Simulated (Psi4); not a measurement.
**CaH (SMILES [CaH]) at UTPSS/def2-TZVPP**

Aim: the vertical ionisation energy of CaH at UTPSS/def2-TZVPP, from 2 runs. 

The results are computed with Psi4 1.11.

**What is known from experiment.**

**Q: Where do the lowest electronic transitions lie?**
A: Laser-induced fluorescence on a cryogenic buffer-gas beam puts the 0-0 line to $A\,^2\Pi_{1/2}$ ($J'=1/2$) at $431.274552$ THz and that to $B\,^2\Sigma^+$ ($N'=0$) at $472.026689$ THz, each within $0.00006$ THz [1]. Both are single lines from the $N''=1$, $J''=3/2$, $F''=2$ level of $X\,^2\Sigma^+$, with the hyperfine structure of the upper states unresolved [1]. They are therefore not band origins.

**Q: What are the vibrational spacings?**
A: Differences between lines of the same experiment give $37.7718$ THz for $v=0$ to $1$ in the ground state and $36.6249$ THz for $v=1$ to $2$, both at $N=1$ [1]. The $v=0$ to $1$ spacing is $38.8393$ THz in $A\,^2\Pi_{1/2}$ and $37.3022$ THz in $B\,^2\Sigma^+$ [1]. A compiled harmonic frequency for the ground state of $^{40}\mathrm{Ca}^{1}\mathrm{H}$ is $1299\ \mathrm{cm^{-1}}$ [3]. This is the number to set beside a harmonic calculation, since anharmonicity lowers the first measured spacing by about $40\ \mathrm{cm^{-1}}$.

**Q: What is known of the geometry?**
A: The compiled equilibrium bond length, from molecular spectroscopy, is $2.0020$ Å [3]. Millimetre-wave absorption, on metal vapour reacted with hydrogen atoms, gives a compiled rotational constant $B_0 = 126.7729$ GHz for the main isotopologue [4]. $B_0$ includes zero-point motion and lies about 1% below the constant of the equilibrium structure.

**Q: What is the enthalpy of formation?**
A: Compiled values for the gas, formed from the elements, are $54.7$ kcal/mol at $298.15$ K and $55$ kcal/mol at 0 K [2].

**Q: What are the electron $g$ values?**
A: The compiled values are $g_\parallel - 2 = (13 \pm 4)\times10^{-4}$ and $g_\perp - 2 = (-34 \pm 4)\times10^{-4}$ [5]. They probably come from electron spin resonance of matrix-isolated molecules rather than of the free gas, so a small matrix shift may be included. They are counted from exactly 2, so a calculated shift from the free-electron value needs about $23\times10^{-4}$ added before comparison.

Sources

[1] "Probing the limits of optical cycling in a predissociative diatomic molecule" (2023, arXiv:2306.01184)
[2] a printed reference work, on thermochemical properties of cadmium and calcium compounds
[3] a printed reference work, on spectroscopic constants of diatomic molecules
[4] a printed reference work, on millimeter-wave rotational spectroscopy of metal-containing small molecules
[5] a printed reference work, on relativistic calculation of molecular electronic g-tensors

The runs below aren't set against these values.

## (1) The molecule

The species is CaH (2 atoms), meant as a doublet with charge 0. As SMILES, `[CaH]`. Geometry: relaxed at PBE0-D4/def2-TZVP.

Bond lengths: Ca1–H2 1.990 Å.

## (2) Energy and forces at UTPSS/def2-TZVPP

input.inp

```
memory 2200 MB

molecule {
  0 2
  Ca     0.000000     0.000000     0.020040
  H      0.000000     0.000000     2.009840
  symmetry c1
  no_reorient
  no_com
}

set {
  basis def2-TZVPP
  reference uks
  puream true
  e_convergence 1e-09
  d_convergence 1e-08
  scf_type pk
  dft_radial_points 99
  dft_spherical_points 590
  maxiter 100
}

result, w = gradient('tpss', return_wfn=True)
oeprop(w, 'MULLIKEN_CHARGES', 'LOWDIN_CHARGES', 'DIPOLE', title='TPSS')
```

On the command line:

```bash
$ psi4 -i input.inp -o input.out -n 1
```

input.out:

```text
Psi4 1.11 release

gradient() will perform analytic gradient computation.

   => Loading Basis Set <=

    Name: DEF2-TZVPP
    Role: ORBITAL
    Keyword: BASIS

         ---------------------------------------------------------
                                   SCF
                              UKS Reference
                        1 Threads,   2098 MiB Core
         ---------------------------------------------------------

  ==> Geometry <==

    Molecular point group: c1
    Full point group: C_inf_v

    Geometry (in Angstrom), charge = 0, multiplicity = 2:

       Center              X                  Y                   Z               Mass
    ------------   -----------------  -----------------  -----------------  -----------------
         CA           0.000000000000     0.000000000000     0.020040000000    39.962590863000
         H            0.000000000000     0.000000000000     2.009840000000     1.007825032230

  Running in c1 symmetry.

  Rotational constants: A = ************  B =      4.12458  C =      4.12458 [cm^-1]
  Rotational constants: A = ************  B = 123651.77889  C = 123651.77889 [MHz]
  Nuclear repulsion =    5.318898488993868

  Charge       = 0
  Multiplicity = 2
  Electrons    = 21
  Nalpha       = 11
  Nbeta        = 10

  ==> Algorithm <==

  SCF Algorithm Type is PK.
  DIIS enabled.
  MOM disabled.
  Fractional occupation disabled.
  Guess Type is SAD.
  Energy threshold   = 1.00e-09
  Density threshold  = 1.00e-08
  Integral threshold = 1.00e-12

  ==> Primary Basis <==

  Basis Set: DEF2-TZVPP
    Blend: DEF2-TZVPP
    Number of shells: 20
    Number of basis functions: 50
    Number of Cartesian functions: 54
    Spherical Harmonics?: true
    Max angular momentum: 2

  ==> DFT Potential <==

   => LibXC <=

    Version 7.1.2

   => Composite Functional: TPSS <=

    TPSS Meta-GGA XC Functional

    Deriv               =              1
    GGA                 =           TRUE
    Meta                =           TRUE

    Exchange Hybrid     =          FALSE
    MP2 Hybrid          =          FALSE

   => Exchange Functionals <=

    1.0000   XC_MGGA_X_TPSS

   => Correlation Functionals <=

    1.0000   XC_MGGA_C_TPSS

   => LibXC Density Thresholds  <==

    XC_MGGA_C_TPSS:  1.00E-15
    XC_MGGA_X_TPSS:  1.00E-15

   => Molecular Quadrature <=

    Radial Scheme          =       TREUTLER
    Pruning Scheme         =           NONE
    Nuclear Scheme         =       TREUTLER

    Blocking Scheme        =         OCTREE
    BS radius alpha        =              1
    Pruning alpha          =              1
    Radial Points          =             99
    Spherical Points       =            590
    Total Points           =         110874
    Total Blocks           =            911
    Max Points             =            256
    Max Functions          =             50
    Weights Tolerance      =       1.00E-15

  ==> Integral Setup <==

  Using in-core PK algorithm.
   Calculation information:
      Number of atoms:                   2
      Number of AO shells:              20
      Number of primitives:             41
      Number of atomic orbitals:        54
      Number of basis functions:        50

      Integral cutoff                 1.00e-12
      Number of threads:                 1

  Performing in-core PK
  Using 1626900 doubles for integral storage.
  We computed 22140 shell quartets total.
  Whereas there are 22155 unique shell quartets.

  ==> DiskJK: Disk-Based J/K Matrices <==

    J tasked:                  Yes
    K tasked:                   No
    wK tasked:                  No
    Memory [MiB]:             1219
    Schwarz Cutoff:          1E-12

  Cached 100.0% of DFT collocation blocks in 0.346 [GiB].

  Minimum eigenvalue in the overlap matrix is 1.9676234125E-02.
  Reciprocal condition number of the overlap matrix is 5.1266226967E-03.
    Using symmetric orthogonalization.

  ==> Pre-Iterations <==

  SCF Guess: Superposition of Atomic Densities via on-the-fly atomic UHF (no occupation information).

   -------------------------
    Irrep   Nso     Nmo
   -------------------------
     A         50      50
   -------------------------
    Total      50      50
   -------------------------

  ==> Iterations <==

                        Total Energy        Delta E     RMS |[F,P]|

   @UKS iter SAD:  -677.88023291493198   -6.77880e+02   0.00000e+00
   @UKS iter   1:  -678.08694163379073   -2.06709e-01   5.04371e-03 DIIS/ADIIS
   @UKS iter   2:  -677.99387286478850    9.30688e-02   6.88944e-03 DIIS/ADIIS
   @UKS iter   3:  -678.14522513487941   -1.51352e-01   1.52313e-03 DIIS/ADIIS
   @UKS iter   4:  -678.14968326324731   -4.45813e-03   3.69171e-04 DIIS/ADIIS
   @UKS iter   5:  -678.15018170920030   -4.98446e-04   9.53711e-05 DIIS
   @UKS iter   6:  -678.15023803996542   -5.63308e-05   3.31369e-05 DIIS
   @UKS iter   7:  -678.15024473095286   -6.69099e-06   2.28607e-05 DIIS
   @UKS iter   8:  -678.15024630816947   -1.57722e-06   3.70533e-06 DIIS
   @UKS iter   9:  -678.15024638890202   -8.07325e-08   4.80942e-07 DIIS
   @UKS iter  10:  -678.15024639031799   -1.41597e-09   5.27627e-08 DIIS
   @UKS iter  11:  -678.15024639033277   -1.47793e-11   1.31233e-08 DIIS
   @UKS iter  12:  -678.15024639033345   -6.82121e-13   4.11137e-09 DIIS
  Energy and wave function converged.

  ==> Post-Iterations <==

   Electrons on quadrature grid:
      Nalpha   =   11.0000001600 ; deviation = 1.600e-07
      Nbeta    =   10.0000000842 ; deviation = 8.416e-08
      Ntotal   =   21.0000002442 ; deviation = 2.442e-07

   @Spin Contamination Metric:   6.878601998E-04
   @S^2 Expected:                7.500000000E-01
   @S^2 Observed:                7.506878602E-01
   @S   Expected:                5.000000000E-01
   @S   Observed:                5.000000000E-01

    Orbital Energies [Eh]
    ---------------------

    Alpha Occupied:

       1A   -144.737669     2A    -15.149633     3A    -12.299013
       4A    -12.299013     5A    -12.296812     6A     -1.718634
       7A     -1.023804     8A     -1.023804     9A     -1.013155
      10A     -0.208133    11A     -0.126249

    Alpha Virtual:

      12A     -0.062625    13A     -0.062625    14A     -0.050715
      15A     -0.049032    16A     -0.049032    17A     -0.031015
      18A     -0.031015    19A      0.044299    20A      0.057213
      21A      0.082903    22A      0.082903    23A      0.126777
      24A      0.147110    25A      0.147110    26A      0.153734
      27A      0.153734    28A      0.197519    29A      0.390698
      30A      0.705863    31A      0.705863    32A      0.772609
      33A      0.845696    34A      0.845696    35A      1.028438
      36A      1.263935    37A      1.268825    38A      1.268825
      39A      1.288900    40A      1.288900    41A      1.503411
      42A      2.588594    43A      3.321516    44A      3.321517
      45A      3.363482    46A      3.363482    47A      3.553911
      48A      3.866140    49A      3.866140    50A      4.175060

    Beta Occupied:

       1A   -144.737113     2A    -15.148869     3A    -12.298439
       4A    -12.298439     5A    -12.295600     6A     -1.715129
       7A     -1.020882     8A     -1.020882     9A     -1.007356
      10A     -0.197342

    Beta Virtual:

      11A     -0.109788    12A     -0.055144    13A     -0.055144
      14A     -0.041049    15A     -0.040720    16A     -0.040720
      17A     -0.028185    18A     -0.028185    19A      0.052832
      20A      0.068977    21A      0.099320    22A      0.099320
      23A      0.133680    24A      0.144843    25A      0.144843
      26A      0.145007    27A      0.145007    28A      0.191472
      29A      0.399117    30A      0.714555    31A      0.714555
      32A      0.773795    33A      0.844867    34A      0.844867
      35A      1.034240    36A      1.269944    37A      1.269944
      38A      1.270479    39A      1.288333    40A      1.288333
      41A      1.507861    42A      2.603929    43A      3.334566
      44A      3.334566    45A      3.375709    46A      3.375709
      47A      3.567977    48A      3.877654    49A      3.877654
      50A      4.182595

    Final Occupation by Irrep:
              A
    DOCC [    10 ]
    SOCC [     1 ]
    NA   [    11 ]
    NB   [    10 ]

  @UKS Final Energy:  -678.15024639033345

   => Energetics <=

    Nuclear Repulsion Energy =              5.3188984889938684
    One-Electron Energy =                -938.5115141961509835
    Two-Electron Energy =                 291.5099638598438787
    DFT Exchange-Correlation Energy =     -36.4675945430203043
    Empirical Dispersion Energy =           0.0000000000000000
    VV10 Nonlocal Energy =                  0.0000000000000000
    Total Energy =                       -678.1502463903334501

  UHF NO Occupations:
  HONO-2 :    9  A 1.9999883
  HONO-1 :   10  A 1.9996888
  HONO-0 :   11  A 1.0000000
  LUNO+0 :   12  A 0.0003112
  LUNO+1 :   13  A 0.0000117
  LUNO+2 :   14  A 0.0000101
  LUNO+3 :   15  A 0.0000101

Computation Completed

Properties will be evaluated at   0.000000,   0.000000,   0.000000 [a0]

Properties computed using the SCF density matrix

 Multipole Moments:

 ------------------------------------------------------------------------------------
     Multipole            Electronic (a.u.)      Nuclear  (a.u.)        Total (a.u.)
 ------------------------------------------------------------------------------------

 L = 1.  Multiply by 2.5417464519 to convert [e a0] to [Debye]
 Dipole X            :         -0.0000000            0.0000000           -0.0000000
 Dipole Y            :          0.0000000            0.0000000            0.0000000
 Dipole Z            :         -5.4203039            4.5554494           -0.8648545
 Magnitude           :                                                    0.8648545

 ------------------------------------------------------------------------------------

	total time  =         22 seconds =       0.37 minutes

         ------------------------------------------------------------
                                   SCF GRAD
         ------------------------------------------------------------

  ==> Geometry <==

    Molecular point group: c1
    Full point group: C_inf_v

    Geometry (in Angstrom), charge = 0, multiplicity = 2:

       Center              X                  Y                   Z               Mass
    ------------   -----------------  -----------------  -----------------  -----------------
         CA           0.000000000000     0.000000000000     0.020040000000    39.962590863000
         H            0.000000000000     0.000000000000     2.009840000000     1.007825032230

  Nuclear repulsion =    5.318898488993868

  ==> Basis Set <==

  Basis Set: DEF2-TZVPP
    Blend: DEF2-TZVPP
    Number of shells: 20
    Number of basis functions: 50
    Number of Cartesian functions: 54
    Spherical Harmonics?: true
    Max angular momentum: 2

  ==> DirectJKGrad: Integral-Direct SCF Gradients <==

    Gradient:                    1
    J tasked:                  Yes
    K tasked:                   No
    wK tasked:                  No
    Integrals threads:           1
    Schwarz Cutoff:          1E-12

  ==> DFT Potential <==

   => LibXC <=

    Version 7.1.2

   => Composite Functional: TPSS <=

    TPSS Meta-GGA XC Functional

    Deriv               =              1
    GGA                 =           TRUE
    Meta                =           TRUE

    Exchange Hybrid     =          FALSE
    MP2 Hybrid          =          FALSE

   => Exchange Functionals <=

    1.0000   XC_MGGA_X_TPSS

   => Correlation Functionals <=

    1.0000   XC_MGGA_C_TPSS

   => LibXC Density Thresholds  <==

    XC_MGGA_C_TPSS:  1.00E-15
    XC_MGGA_X_TPSS:  1.00E-15

   => Molecular Quadrature <=

    Radial Scheme          =       TREUTLER
    Pruning Scheme         =           NONE
    Nuclear Scheme         =       TREUTLER

    Blocking Scheme        =         OCTREE
    BS radius alpha        =              1
    Pruning alpha          =              1
    Radial Points          =             99
    Spherical Points       =            590
    Total Points           =         110874
    Total Blocks           =            911
    Max Points             =            256
    Max Functions          =             50
    Weights Tolerance      =       1.00E-15

  -Total Gradient:
     Atom            X                  Y                   Z
    ------   -----------------  -----------------  -----------------
       1        0.000000000000     0.000000000000    -0.000624980329
       2       -0.000000000000     0.000000000000     0.000609055615

	total time  =          4 seconds =       0.07 minutes

Properties will be evaluated at   0.000000,   0.000000,   0.000000 [a0]

Properties computed using the TPSS density matrix

 Multipole Moments:

 ------------------------------------------------------------------------------------
     Multipole            Electronic (a.u.)      Nuclear  (a.u.)        Total (a.u.)
 ------------------------------------------------------------------------------------

 L = 1.  Multiply by 2.5417464519 to convert [e a0] to [Debye]
 Dipole X            :         -0.0000000            0.0000000           -0.0000000
 Dipole Y            :          0.0000000            0.0000000            0.0000000
 Dipole Z            :         -5.4203039            4.5554494           -0.8648545
 Magnitude           :                                                    0.8648545

 ------------------------------------------------------------------------------------
  Mulliken Charges: (a.u.)
   Center  Symbol    Alpha    Beta     Spin     Total
       1    CA    10.27516  9.35758  0.91757  0.36726
       2     H     0.72484  0.64242  0.08243 -0.36726

   Total alpha = 11.00000, Total beta = 10.00000, Total charge =  0.00000

  Lowdin Charges: (a.u.)
   Center  Symbol    Alpha    Beta     Spin     Total
       1    CA    10.32750  9.38868  0.93882  0.28382
       2     H     0.67250  0.61132  0.06118 -0.28382

  Total alpha = 11.00000, Total beta = 10.00000, Total charge =  0.00000

    Psi4 run time: 0:00:26.80
```

It took 30 s on 1 thread of Intel Xeon at 2.50GHz (Skylake/Cascade Lake), shared host; peak memory 0.61 GiB.

[end of part 1 of 2]
